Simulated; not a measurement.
# BW2: energy over volume and cell shape, part 2 of 4

How does the energy of BW2 (I4/mcm, No. 140; 6 atoms in the cell) change over two coordinates at once? A grid of runs gives the map.

DFT PBE, scalar-relativistic, plane waves, PAW.

## Step 3: Full relaxation

File input.yaml:

```yaml
crystal:
  lattice:
    - [-2.784, 2.784, 2.372]
    - [2.784, -2.784, 2.372]
    - [2.784, 2.784, -2.372]
  atoms:
    - { symbol: B, position: [0.25, 0.25, 0.0] }
    - { symbol: B, position: [0.75, 0.75, 0.0] }
    - { symbol: W, position: [0.6692, 0.1692, 0.8384] }
    - { symbol: W, position: [0.1692, 0.3308, 0.5] }
    - { symbol: W, position: [0.3308, 0.8308, 0.1616] }
    - { symbol: W, position: [0.8308, 0.6692, 0.5] }
basis:
  ecutwfc: 520.0
kpoints:
  mp_grid: { grid: [10, 10, 10] }
hamiltonian:
  xc: pbe
  pseudopotentials: { kind: paw }
scf:
  occupations: { method: gaussian, width: 0.1 }
output:
  forces: true
  stress: true
  eigenvalues: true
relax:
  adjacent_minimum: "off"
  f_tol: 0.005
  max_steps: 80
  cell: { stress_tol: 0.05 }
```

Started as:

```
> dft run input.yaml --threads 4 --pin off --max-ram 8192MiB --backend cpu --events-out ev --progress --plain --runs-dir out
```

Standard output:

```text
Warning: RAYON_NUM_THREADS=4 ignored (pool sized by the plan → 4); use --threads N
Engine: dft, aarch64-unknown-linux-gnu
Pseudopotentials: kind: paw
Pseudopotential: B, paw, valence charge 3, recommended cutoff 420 eV (normal), B.paw
Pseudopotential: W, paw, valence charge 14, recommended cutoff 420 eV (normal), W.paw
Functional definition: PBE
  parameter kappa = 0.804
  parameter beta = 0.06672455060314922
  exchange = pbe_x(kappa = kappa, mu = beta*pi^2/3)
  correlation = pbe_c(beta = beta)
Crystal: 6 atoms, lattice volume = 73.538 Å³
Basis set: ecut = 520 eV, 1977 PW (Γ), exchange–correlation on 72×72×72 points (8 copies of the dense FFT grid, shifted against one another)
Bands: 38, of which v1, the nominal top of the filled ones, is band 31 counted from 1 (30 counted from 0)
Symmetry: 16 space group operations
Space group: I4/mcm (ITA 140), of the structure as read, at distance tolerance 4.2e-5 Å
k-points: 102 of 1000
Non-local potential: B, projectors of the file, l = 0: 2, l = 1: 2, l = 2: 1
Non-local potential: W, projectors of the file, l = 0: 3, l = 1: 2, l = 2: 2, l = 3: 1
PAW form: soft (Blöchl's): semilocal exchange-correlation on the pseudo side does not see the compensation charge
PAW one-centre angular grid: B, 110 points (default); XC on 64 Gauss nodes
PAW one-centre angular grid: W, 590 points (default); XC on 64 Gauss nodes
Initial density: superposition of atomic densities (neutral atoms: chi_scale 0, normalization atom), corrected by the library's trained network
Initial wavefunctions: pseudopotential atomic-orbital guess
Functional: x = pbe(κ = 0.804, μ = 0.2195149727645171), c = pbe(β = 0.06672455060314922)
SCF iter   1: F=—  HF=-41852.701842 eV  |F-HF|=—  |Δ(HF+E_count)|=         —  Δρ=4.48e-3  dr2=5.54e-3  ethr=1.77e-3  ⟨swp⟩=5.6  Hψ=15358  notcnv=0
preconditioner: auto → Kerker (q_TF=auto, 2.652 Å⁻¹)  [metal: Δε(μ)=0.007 eV  Ē_g=6.414 eV  σ=0.100 eV  W_gap=0.04  n_scr=18 (ndim 8)  ℏωp=23.7 eV  f_vac=0.000  D(μ)=3.62/eV (n_scr^D=34)]
SCF iter   2: F=—  HF=-41852.701991 eV  |F-HF|=—  |Δ(HF+E_count)|=   1.49e-4  Δρ=2.65e-3  dr2=2.05e-3  ethr=8.94e-6  ⟨swp⟩=1.7  Hψ=5278  notcnv=0
SCF iter   3: F=—  HF=-41852.702209 eV  |F-HF|=—  |Δ(HF+E_count)|=   2.18e-4  Δρ=2.13e-4  dr2=1.73e-5  ethr=3.31e-6  ⟨swp⟩=1.5  Hψ=4317  notcnv=0
SCF iter   4: F=—  HF=-41852.702207 eV  |F-HF|=—  |Δ(HF+E_count)|=   1.76e-6  Δρ=3.75e-5  dr2=5.08e-7  ethr=2.79e-8  ⟨swp⟩=2.1  Hψ=5825  notcnv=0
iter 5 did not close the SCF: its close was put off for the readings that it lacked (scf_convergence_deferred on its scf_iter line)
SCF iter   5: F=-41852.702207 eV  HF=-41852.702207 eV  |F-HF|=1.30e-8  |Δ(HF+E_count)|=   2.22e-8  Δρ=7.30e-6  dr2=2.97e-8  ethr=8.20e-10  ⟨swp⟩=2.6  Hψ=5839  notcnv=0
SCF iter   6: F=-41852.702207 eV  HF=-41852.702207 eV  |F-HF|=3.64e-10  |Δ(HF+E_count)|=   4.17e-9  Δρ=9.81e-7  dr2=6.92e-10  ethr=4.79e-11  ⟨swp⟩=6.4  Hψ=13980  notcnv=0
SCF 1 converged in 6 iterations: F = -41852.702207 eV  dr2 = 6.92e-10
relax step   1: F+E_penalty+E_count = -41852.70220682 eV  Δ(F+E_penalty+E_count) = +0.000e0 eV  max|allowed force component| = 1.041e-1 eV/Å  Δτ_max = 0.0000 Å  P = +4.670 GPa  Ω = 73.538 Å³  (6 SCF iters, dr2 threshold 1.00e-7 eV, accepted)
Crystal: 6 atoms, lattice volume = 76.384 Å³
Basis set: ecut = 520 eV, 2049 PW (Γ), exchange–correlation on 72×72×72 points (8 copies of the dense FFT grid, shifted against one another)
Initial density: handed on by an earlier stage of this run
Initial wavefunctions: those handed on with the density
iter 1 solved again at ethr=1.77e-5 eV; its pass at ethr=3.10e-3 eV (dr2=1.10e-2 eV) is discarded
SCF iter   1: F=—  HF=-41852.664529 eV  |F-HF|=—  |Δ(HF+E_count)|=         —  Δρ=4.70e-3  dr2=1.11e-2  ethr=1.77e-5  ⟨swp⟩=1.4  Hψ=21545  notcnv=0
preconditioner: auto → Kerker (q_TF=auto, 2.635 Å⁻¹)  [metal: Δε(μ)=0.002 eV  Ē_g=6.170 eV  σ=0.100 eV  W_gap=0.01  n_scr=18 (ndim 8)  ℏωp=23.3 eV  f_vac=0.000  D(μ)=3.97/eV (n_scr^D=42)]
SCF iter   2: F=—  HF=-41852.662667 eV  |F-HF|=—  |Δ(HF+E_count)|=   1.86e-3  Δρ=2.77e-3  dr2=4.18e-3  ethr=1.77e-5  ⟨swp⟩=1.0  Hψ=3876  notcnv=0
SCF iter   3: F=—  HF=-41852.661586 eV  |F-HF|=—  |Δ(HF+E_count)|=   1.08e-3  Δρ=2.91e-4  dr2=6.77e-5  ethr=6.75e-6  ⟨swp⟩=2.3  Hψ=5320  notcnv=0
SCF iter   4: F=—  HF=-41852.661573 eV  |F-HF|=—  |Δ(HF+E_count)|=   1.29e-5  Δρ=5.17e-5  dr2=1.67e-6  ethr=1.09e-7  ⟨swp⟩=2.0  Hψ=5292  notcnv=0
iter 5 did not close the SCF: its close was put off for the readings that it lacked (scf_convergence_deferred on its scf_iter line)
SCF iter   5: F=-41852.661573 eV  HF=-41852.661573 eV  |F-HF|=1.96e-8  |Δ(HF+E_count)|=   1.34e-7  Δρ=9.87e-6  dr2=6.12e-8  ethr=2.69e-9  ⟨swp⟩=2.1  Hψ=5393  notcnv=0
SCF iter   6: F=-41852.661573 eV  HF=-41852.661573 eV  |F-HF|=1.09e-10  |Δ(HF+E_count)|=   4.45e-9  Δρ=1.36e-6  dr2=7.58e-10  ethr=9.87e-11  ⟨swp⟩=2.5  Hψ=12544  notcnv=0
the search or the solves at the SCF's close seem to have found levels that the self-consistency loop had missed (the run counts 1). By its estimate they hold under 1e-12 electrons; where the run keeps them, the occupations were computed again with them
SCF 2 converged in 6 iterations: F = -41852.661573 eV  dr2 = 7.58e-10
relax step   2: F+E_penalty+E_count = -41852.66157331 eV  Δ(F+E_penalty+E_count) = +4.063e-2 eV  max|allowed force component| = 2.539e-1 eV/Å  Δτ_max = 0.0258 Å  P = -7.209 GPa  Ω = 76.384 Å³  energy of the carried Pulay correction = -1.382e-4 eV  (6 SCF iters, dr2 threshold 6.00e-7 eV, rejected (line search))
Crystal: 6 atoms, lattice volume = 74.622 Å³
Basis set: ecut = 520 eV, 2041 PW (Γ), exchange–correlation on 72×72×72 points (8 copies of the dense FFT grid, shifted against one another)
iter 1 solved again at ethr=6.76e-6 eV; its pass at ethr=3.10e-3 eV (dr2=4.19e-3 eV) is discarded
SCF iter   1: F=—  HF=-41852.722653 eV  |F-HF|=—  |Δ(HF+E_count)|=         —  Δρ=2.96e-3  dr2=4.26e-3  ethr=6.76e-6  ⟨swp⟩=2.2  Hψ=20941  notcnv=0
preconditioner: auto → Kerker (q_TF=auto, 2.645 Å⁻¹)  [metal: Δε(μ)=0.001 eV  Ē_g=6.326 eV  σ=0.100 eV  W_gap=0.01  n_scr=18 (ndim 8)  ℏωp=23.5 eV  f_vac=0.000  D(μ)=3.68/eV (n_scr^D=34)]
SCF iter   2: F=—  HF=-41852.721942 eV  |F-HF|=—  |Δ(HF+E_count)|=   7.11e-4  Δρ=1.74e-3  dr2=1.62e-3  ethr=6.76e-6  ⟨swp⟩=1.0  Hψ=3876  notcnv=0
SCF iter   3: F=—  HF=-41852.721515 eV  |F-HF|=—  |Δ(HF+E_count)|=   4.27e-4  Δρ=1.78e-4  dr2=2.42e-5  ethr=2.60e-6  ⟨swp⟩=2.4  Hψ=5373  notcnv=0
SCF iter   4: F=—  HF=-41852.721508 eV  |F-HF|=—  |Δ(HF+E_count)|=   6.77e-6  Δρ=3.34e-5  dr2=6.29e-7  ethr=3.90e-8  ⟨swp⟩=2.0  Hψ=5266  notcnv=0
SCF iter   5: F=—  HF=-41852.721509 eV  |F-HF|=—  |Δ(HF+E_count)|=   1.26e-6  Δρ=5.80e-6  dr2=2.07e-8  ethr=1.01e-9  ⟨swp⟩=2.0  Hψ=5325  notcnv=0
SCF iter   6: F=—  HF=-41852.721509 eV  |F-HF|=—  |Δ(HF+E_count)|=   2.23e-9  Δρ=8.17e-7  dr2=2.74e-10  ethr=3.33e-11  ⟨swp⟩=2.1  Hψ=5438  notcnv=0
SCF iter   7: F=-41852.721509 eV  HF=-41852.721509 eV  |F-HF|=7.28e-12  |Δ(HF+E_count)|=  2.91e-11  Δρ=1.36e-7  dr2=8.44e-12  ethr=1.00e-12  ⟨swp⟩=5.2  Hψ=15177  notcnv=0
SCF 3 converged in 7 iterations: F = -41852.721509 eV  dr2 = 8.44e-12
relax step   3: F+E_penalty+E_count = -41852.72150904 eV  Δ(F+E_penalty+E_count) = -1.930e-2 eV  max|allowed force component| = 2.582e-2 eV/Å  Δτ_max = 0.0087 Å  P = -0.197 GPa  Ω = 74.622 Å³  energy of the carried Pulay correction = -5.325e-5 eV  (7 SCF iters, accepted)
Crystal: 6 atoms, lattice volume = 74.607 Å³
iter 1 solved again at ethr=2.30e-7 eV; its pass at ethr=3.10e-3 eV (dr2=1.43e-4 eV) is discarded
SCF iter   1: F=—  HF=-41852.721611 eV  |F-HF|=—  |Δ(HF+E_count)|=         —  Δρ=3.93e-4  dr2=1.36e-4  ethr=2.30e-7  ⟨swp⟩=2.8  Hψ=17611  notcnv=0
preconditioner: auto → Kerker (q_TF=auto, 2.645 Å⁻¹)  [metal: Δε(μ)=0.006 eV  Ē_g=6.324 eV  σ=0.100 eV  W_gap=0.03  n_scr=18 (ndim 8)  ℏωp=23.5 eV  f_vac=0.000  D(μ)=3.68/eV (n_scr^D=34)]
SCF iter   2: F=—  HF=-41852.721595 eV  |F-HF|=—  |Δ(HF+E_count)|=   1.64e-5  Δρ=2.26e-4  dr2=4.64e-5  ethr=2.20e-7  ⟨swp⟩=1.0  Hψ=3877  notcnv=0
SCF iter   3: F=—  HF=-41852.721578 eV  |F-HF|=—  |Δ(HF+E_count)|=   1.66e-5  Δρ=2.91e-5  dr2=1.03e-6  ethr=7.49e-8  ⟨swp⟩=2.0  Hψ=4971  notcnv=0
iter 4 did not close the SCF: its close was put off for the readings that it lacked (scf_convergence_deferred on its scf_iter line)
SCF iter   4: F=-41852.721577 eV  HF=-41852.721577 eV  |F-HF|=7.72e-9  |Δ(HF+E_count)|=   3.80e-7  Δρ=7.64e-6  dr2=2.67e-8  ethr=1.66e-9  ⟨swp⟩=2.0  Hψ=5273  notcnv=0
iter 5 did not close the SCF: its close was put off for the readings that it lacked (scf_convergence_deferred on its scf_iter line)
SCF iter   5: F=-41852.721577 eV  HF=-41852.721577 eV  |F-HF|=9.46e-11  |Δ(HF+E_count)|=   4.85e-9  Δρ=1.04e-6  dr2=5.05e-10  ethr=4.30e-11  ⟨swp⟩=2.0  Hψ=5292  notcnv=0
SCF iter   6: F=-41852.721577 eV  HF=-41852.721577 eV  |F-HF|=2.91e-11  |Δ(HF+E_count)|=  4.37e-11  Δρ=1.55e-7  dr2=1.07e-11  ethr=1.00e-12  ⟨swp⟩=1.1  Hψ=11202  notcnv=0
SCF 4 converged in 6 iterations: F = -41852.721577 eV  dr2 = 1.07e-11
relax step   4: F+E_penalty+E_count = -41852.72157749 eV  Δ(F+E_penalty+E_count) = -6.845e-5 eV  max|allowed force component| = 1.328e-2 eV/Å  Δτ_max = 0.0023 Å  P = -0.163 GPa  Ω = 74.607 Å³  energy of the carried Pulay correction = -5.255e-5 eV  (6 SCF iters, dr2 threshold 1.22e-7 eV, accepted)
Crystal: 6 atoms, lattice volume = 74.575 Å³
iter 1 solved again at ethr=5.98e-8 eV; its pass at ethr=3.10e-3 eV (dr2=3.71e-5 eV) is discarded
SCF iter   1: F=—  HF=-41852.721660 eV  |F-HF|=—  |Δ(HF+E_count)|=         —  Δρ=1.77e-4  dr2=3.74e-5  ethr=5.98e-8  ⟨swp⟩=2.0  Hψ=17822  notcnv=0
preconditioner: auto → Kerker (q_TF=auto, 2.646 Å⁻¹)  [metal: Δε(μ)=0.003 eV  Ē_g=6.327 eV  σ=0.100 eV  W_gap=0.01  n_scr=18 (ndim 8)  ℏωp=23.6 eV  f_vac=0.000  D(μ)=3.69/eV (n_scr^D=34)]
SCF iter   2: F=—  HF=-41852.721652 eV  |F-HF|=—  |Δ(HF+E_count)|=   7.77e-6  Δρ=9.81e-5  dr2=1.16e-5  ethr=5.98e-8  ⟨swp⟩=1.3  Hψ=3939  notcnv=0
SCF iter   3: F=—  HF=-41852.721649 eV  |F-HF|=—  |Δ(HF+E_count)|=   3.16e-6  Δρ=1.56e-5  dr2=3.74e-7  ethr=1.86e-8  ⟨swp⟩=2.0  Hψ=5276  notcnv=0
iter 4 did not close the SCF: its close was put off for the readings that it lacked (scf_convergence_deferred on its scf_iter line)
SCF iter   4: F=-41852.721649 eV  HF=-41852.721649 eV  |F-HF|=5.42e-9  |Δ(HF+E_count)|=   1.12e-7  Δρ=4.22e-6  dr2=1.03e-8  ethr=6.03e-10  ⟨swp⟩=2.0  Hψ=5349  notcnv=0
iter 5 did not close the SCF: its close was put off for the readings that it lacked (scf_convergence_deferred on its scf_iter line)
SCF iter   5: F=-41852.721649 eV  HF=-41852.721649 eV  |F-HF|=5.82e-11  |Δ(HF+E_count)|=   1.93e-9  Δρ=5.82e-7  dr2=1.65e-10  ethr=1.67e-11  ⟨swp⟩=2.0  Hψ=5332  notcnv=0
SCF iter   6: F=-41852.721649 eV  HF=-41852.721649 eV  |F-HF|=1.46e-11  |Δ(HF+E_count)|=  5.09e-11  Δρ=6.93e-8  dr2=3.03e-12  ethr=1.00e-12  ⟨swp⟩=1.0  Hψ=8184  notcnv=0
SCF 5 converged in 6 iterations: F = -41852.721649 eV  dr2 = 3.03e-12
relax step   5: F+E_penalty+E_count = -41852.72164900 eV  Δ(F+E_penalty+E_count) = -7.151e-5 eV  max|allowed force component| = 8.604e-4 eV/Å  Δτ_max = 0.0008 Å  P = -0.011 GPa  Ω = 74.575 Å³  energy of the carried Pulay correction = -5.097e-5 eV  (6 SCF iters, dr2 threshold 1.31e-7 eV, accepted)
Initial wavefunctions: pseudopotential atomic-orbital guess (no wavefunctions were taken with the density)
iter 1 solved again at ethr=4.87e-9 eV; its pass at ethr=3.10e-3 eV (dr2=3.02e-6 eV) is discarded
SCF iter   1: F=—  HF=-41852.721697 eV  |F-HF|=—  |Δ(HF+E_count)|=         —  Δρ=7.17e-5  dr2=6.83e-8  ethr=4.87e-9  ⟨swp⟩=4.1  Hψ=27842  notcnv=0
preconditioner: auto → Kerker (q_TF=auto, 2.646 Å⁻¹)  [metal: Δε(μ)=0.003 eV  Ē_g=6.327 eV  σ=0.100 eV  W_gap=0.02  n_scr=18 (ndim 8)  ℏωp=23.6 eV  f_vac=0.000  D(μ)=3.69/eV (n_scr^D=34)]
SCF iter   2: F=—  HF=-41852.721700 eV  |F-HF|=—  |Δ(HF+E_count)|=   2.97e-6  Δρ=3.64e-5  dr2=1.77e-8  ethr=1.10e-10  ⟨swp⟩=1.9  Hψ=4357  notcnv=0
iter 3 did not close the SCF: its close was put off for the readings that it lacked (scf_convergence_deferred on its scf_iter line)
SCF iter   3: F=-41852.721701 eV  HF=-41852.721701 eV  |F-HF|=7.28e-12  |Δ(HF+E_count)|=   1.60e-6  Δρ=2.52e-7  dr2=1.22e-11  ethr=2.86e-11  ⟨swp⟩=1.0  Hψ=3876  notcnv=0
iter 4 did not close the SCF: its close was put off for the readings that it lacked (scf_convergence_deferred on its scf_iter line)
SCF iter   4: F=-41852.721701 eV  HF=-41852.721701 eV  |F-HF|=2.18e-11  |Δ(HF+E_count)|=  7.28e-12  Δρ=6.17e-8  dr2=1.50e-12  ethr=1.00e-12  ⟨swp⟩=1.3  Hψ=3946  notcnv=0
iter 5 did not close the SCF: its close was put off for the readings that it lacked (scf_convergence_deferred on its scf_iter line)
SCF iter   5: F=-41852.721701 eV  HF=-41852.721701 eV  |F-HF|=1.46e-11  |Δ(HF+E_count)|=    0.00e0  Δρ=8.77e-9  dr2=4.59e-14  ethr=1.00e-12  ⟨swp⟩=1.0  Hψ=3876  notcnv=0
iter 6 did not close the SCF: its close was put off for the readings that it lacked (scf_convergence_deferred on its scf_iter line)
SCF iter   6: F=-41852.721701 eV  HF=-41852.721701 eV  |F-HF|=2.18e-11  |Δ(HF+E_count)|=  1.46e-11  Δρ=2.35e-9  dr2=3.63e-15  ethr=1.00e-12  ⟨swp⟩=1.0  Hψ=3876  notcnv=0
SCF iter   7: F=-41852.721701 eV  HF=-41852.721701 eV  |F-HF|=2.91e-11  |Δ(HF+E_count)|=  1.46e-11  Δρ=5.11e-10  dr2=2.17e-16  ethr=1.00e-12  ⟨swp⟩=2.2  Hψ=9596  notcnv=0
SCF 6 converged in 7 iterations: F = -41852.721701 eV  dr2 = 2.17e-16
relax step   6: F+E_penalty+E_count = -41852.72170110 eV  Δ(F+E_penalty+E_count) = -5.210e-5 eV  max|allowed force component| = 8.624e-4 eV/Å  Δτ_max = 0.0000 Å  P = -0.010 GPa  Ω = 74.575 Å³  stress off target by 2.83e-2 GPa  SCF on the basis re-selected at this cell (its energy is not comparable with the rows above)  (7 SCF iters)
basis re-selected at this cell: Δ(F+E_penalty+E_count) = -5.210e-5 eV, ΔP = +0.001 GPa vs the last step (what re-selecting the basis moved, of the pressure what is left beyond the Pulay correction that the steps carried, after the strain that the cell walked since its last selection, with what the two solves' SCF thresholds leave and, on support functions, any second-order correction that the steps lacked; it is no measure of the basis error at this ecutwfc). This SCF's stress stands 2.83e-2 GPa from its target on what of the cell is left free (relax.cell.stress_tol is 5.00e-2 GPa) and its largest allowed force component is 8.62e-4 eV/Å (relax.f_tol is 5.00e-3 eV/Å): within both
SCF converged after 7 iterations
Free energy (F): -41852.721701 eV
Harris-Foulkes:  -41852.721701 eV  (|F-HF|=2.91e-11)
Internal energy: -41852.703255 eV  (E = F + TS)
E sigma→0 (E₀):  -41852.712478 eV
Entropy (-TS):   -0.018447 eV (-3.074 meV/atom)
Fermi energy:    21.435111 eV
--- Per-component energies (eV) ---
  E_band       = -313.298996
  E_kinetic    = 1900.396101
  E_local      = -2568.082362  (includes V_loc(G=0)·N_el)
  E_nonlocal   = 22.232168
  E_hartree    = 936.139609
  E_xc         = -1134.411003
  E_vxc        = -1034.636806  (∫ρ·V_xc dr)
  E_paw        = -34406.984450  (= ΣΔE_a)
  E_vpaw       = -505.487184  (= ΣTr[D̂ρ^β])
  E_aug_tail   = -0.000132  (compensation charges beyond the density's cutoff)
  E_ewald      = -6601.993185
  E_smearing   = -0.018447  (= −TS)
  E_closure    = -0.000000  (closes the sum)
  Σ components = -41852.721701   (vs F -41852.721701, Δ=0.00e0)
--- Forces (eV/Å), atoms counted from 1 ---
  atom   1  B     -0.00000000    -0.00000000     0.00000000
  atom   2  B     -0.00000000    -0.00000000     0.00000000
  atom   3  W     -0.00086240    -0.00086240     0.00000000
  atom   4  W      0.00086240    -0.00086240     0.00000000
  atom   5  W      0.00086240     0.00086240     0.00000000
  atom   6  W     -0.00086240     0.00086240     0.00000000
  max |Σ_I F_I| component: 6.25e-17 eV/Å
--- Stress (GPa, compression-positive) ---
       -0.028268       0.000000       0.000000
        0.000000      -0.028268       0.000000
        0.000000       0.000000       0.025624
  P = ⅓ Tr σ = -0.0103 GPa (-0.103 kbar)
--- Band table (eV; the first three rows and the last of 102) ---
  k-point 0: bands = ["-52.7128", "-52.6325", "-52.5654", "-52.5654", "-17.2905", "-17.2668", "-17.2668", "-17.1913", "-17.1913", "-17.0822", "-17.0032", "-16.7653", "-16.7050", "-16.4318", "-16.3994", "-16.3994", "9.2269", "13.1507", "15.5062", "16.7801", "16.7801", "16.8954", "17.1243", "17.9775", "17.9775", "18.1685", "18.1685", "18.7145", "19.8640", "20.3030", "21.4379", "22.2414", "22.2414", "22.8089", "23.8050", "23.8050", "24.6798", "26.9454"]
  k-point 1: bands = ["-52.7099", "-52.6330", "-52.5678", "-52.5654", "-17.2974", "-17.2778", "-17.2670", "-17.1930", "-17.1847", "-17.0641", "-16.9809", "-16.7798", "-16.6905", "-16.4346", "-16.4242", "-16.4011", "9.3472", "13.2249", "15.2668", "16.3600", "17.0863", "17.1763", "17.2722", "17.6470", "17.9663", "18.0425", "18.2010", "18.7162", "19.9348", "20.3131", "21.4191", "21.8880", "22.0462", "23.1502", "23.8284", "24.0966", "24.7615", "26.6251"]
  k-point 2: bands = ["-52.7019", "-52.6342", "-52.5747", "-52.5655", "-17.3045", "-17.2974", "-17.2674", "-17.1875", "-17.1739", "-17.0247", "-16.9350", "-16.8187", "-16.6533", "-16.4882", "-16.4432", "-16.4064", "9.6911", "13.4394", "14.8446", "15.9156", "16.8784", "17.3271", "17.4919", "17.6799", "17.8165", "18.0175", "18.2900", "18.4999", "20.1251", "20.4897", "21.3505", "21.4501", "21.5535", "23.5771", "23.9363", "24.7133", "24.9552", "25.6598"]
  k-point 101: bands = ["-52.6353", "-52.6353", "-52.6145", "-52.5919", "-17.5536", "-17.3563", "-17.2972", "-17.0903", "-17.0546", "-17.0546", "-16.7431", "-16.7392", "-16.5466", "-16.5466", "-16.5071", "-16.5071", "12.5000", "13.5910", "14.3508", "14.3508", "15.9678", "16.3324", "16.3324", "17.5921", "18.0428", "18.9775", "19.5199", "19.5693", "19.5693", "19.6165", "20.3660", "21.4357", "21.4357", "21.7043", "22.7254", "23.8903", "23.8903", "24.9318"]
--- Relaxed structure (5 steps of the walk, 4 accepted, 1 SCFs on fresh bases) ---
  F+E_penalty+E_count = -41852.72170110 eV   max|allowed force component| = 8.624e-4 eV/Å   (the final SCF, on the basis selected at the relaxed cell)
  cell:  # Å, volume = 74.5750 Å³
    - [-2.789967669517218, 2.789967669517218, 2.3951626326811257]
    - [2.789967669517218, -2.789967669517218, 2.3951626326811257]
    - [2.789967669517218, 2.789967669517218, -2.3951626326811257]
  atoms:
    - { symbol: B, position: [0.24999999999999997, 0.24999999999999997, -1.1034145673044523e-19] }
    - { symbol: B, position: [0.7499999999999999, 0.7499999999999999, -1.1034145673044525e-19] }
    - { symbol: W, position: [0.6701260166425504, 0.17012601664255045, 0.8402520332851009] }
    - { symbol: W, position: [0.17012601664255042, 0.3298739833574495, 0.4999999999999999] }
    - { symbol: W, position: [0.3298739833574495, 0.8298739833574496, 0.15974796671489916] }
    - { symbol: W, position: [0.8298739833574496, 0.6701260166425503, 0.5] }
```

Wall time 66 s (4 threads of Arm Neoverse N1, shared host); peak memory 0.62 GiB.

The steps of the relaxation:

```
step  energy from step 1 (eV/cell)  largest force component (eV/Å)  pressure (GPa)  volume (Å³)
   1                        0.0000                          0.1041            4.67        73.54
   2                        0.0406                          0.2539           -7.21        76.38
   3                       -0.0193                          0.0258           -0.20        74.62
   4                       -0.0194                          0.0133           -0.16        74.61
   5                       -0.0194                          0.0009           -0.01        74.58
   6                       -0.0195                          0.0009           -0.01        74.58
```

Step 1 is the start. Step 6 repeats the geometry before it on a plane-wave basis chosen anew for that cell, so its energy need not be comparable with the rows above. Step 2 was tried and not accepted.

Lengths and angles in the start's conventional setting:

|  | before | after | change |
| --- | --- | --- | --- |
| a (Å) | 5.568 | 5.580 | +0.2 % |
| b (Å) | 5.568 | 5.580 | +0.2 % |
| c (Å) | 4.744 | 4.790 | +1.0 % |
| volume (Å³/atom) | 12.26 | 12.43 | +1.4 % |
| shortest distance (Å) | 2.372 | 2.392 | +0.9 % |
| space group (0.01 Å) | I4/mcm | I4/mcm | same |

The run keeps the 16 symmetry operations of the start, so it could not have lowered the symmetry.

(Continued in part 3 of 4.)
